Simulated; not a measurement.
# AlN: two normal modes frozen in, part 3 of 3

A grid of calculations on AlN (P6_3mc, No. 186; 4 atoms in the cell), to see where the energy is lowest and how it rises around there.

DFT LDA, scalar-relativistic, plane waves, PAW. Earlier steps stand in the parts before.

## Step 13: Energy over the grid

28 points were computed, 21 more follow by symmetry. Energies in meV, from the relaxed high-symmetry cell:

```
amplitude of mode 5 (239 cm⁻¹), largest displacement (Å) ↓, amplitude of mode 4 (239 cm⁻¹), largest displacement (Å) →  −0.086  −0.057  −0.029  0.000  0.029  0.057  0.086
                                                                                                                 0.086     117      86      67     61     67     86    117
                                                                                                                 0.057      84      52      33     27     33     52     84
                                                                                                                 0.029      65      33      13      7     13     33     65
                                                                                                                 0.000      60      26       7      0      7     26     60
                                                                                                                −0.029      67      34      13      7     13     34     67
                                                                                                                −0.057      88      54      33     26     33     54     88
                                                                                                                −0.086     121      86      65     58     65     86    121
```

The largest force on an atom (eV/Å) at each point:

```
amplitude of mode 5 (239 cm⁻¹), largest displacement (Å) ↓, amplitude of mode 4 (239 cm⁻¹), largest displacement (Å) →  −0.086  −0.057  −0.029  0.000  0.029  0.057  0.086
                                                                                                                 0.086    0.65    0.58    0.54   0.53   0.54   0.58   0.65
                                                                                                                 0.057    0.54    0.44    0.37   0.34   0.37   0.44   0.54
                                                                                                                 0.029    0.49    0.35    0.23   0.17   0.23   0.35   0.49
                                                                                                                 0.000    0.49    0.33    0.16   0.00   0.16   0.33   0.49
                                                                                                                −0.029    0.55    0.39    0.24   0.16   0.24   0.39   0.55
                                                                                                                −0.057    0.64    0.48    0.36   0.31   0.36   0.48   0.64
                                                                                                                −0.086    0.75    0.60    0.50   0.46   0.50   0.60   0.75
```

## Step 14: Outcome

The summary covers parts 1 to 3. Changes of volume or cell count from the first structure of part 1.

| quantity | value |
| --- | --- |
| relaxed cell | a = 3.089 Å, b = 3.089 Å, c = 4.944 Å, α = 90.00°, β = 90.00°, γ = 120.00° |
| space group (0.01 Å) | P6_3mc (No. 186) |
| volume | 10.21 Å³/atom |
| lowest point | (0.000 Å, 0.000 Å), 0 meV |
| highest computed point | (−0.086 Å, −0.086 Å), 121 meV above the lowest |
| modes | 12 from 0 to 730 cm⁻¹ |
| largest force on an atom (eV/Å) | 0.00 at (0.000 Å, 0.000 Å) to 0.75 at (−0.086 Å, −0.086 Å); 0.00 at the lowest point |
| time for all points | 6.9 min on 1 thread, shared host |

**Reading.** The relaxed volume is 2.1 % smaller than at the start. LDA usually gives cells that are too small. Against the measured lattice constant a of AlN, 3.11197 Å (a printed reference work, monograph), the calculated 3.089 Å is off by -0.8 %. Against the measured lattice constant c of AlN, 4.9808 Å (quoted in “Self-assembly of well-separated AlN nanowires directly on sputtered metallic TiN films”, 2019, arxiv:1910.07391), the calculated 4.944 Å is off by -0.7 %. That is the cell relaxed with LDA, without thermal expansion or zero-point motion. The cell is stable against its own zone-centre modes, which says nothing of other wave vectors. The lowest computed point is at (0.000 Å, 0.000 Å), which is the relaxed high-symmetry cell itself. The highest computed point, (−0.086 Å, −0.086 Å), lies 121 meV above the lowest. Round the minimum the two coordinates are nearly uncoupled.

Hardware for the timed run behind this: one thread of Arm Neoverse N1. The machine was shared with other jobs. The program was a development build.
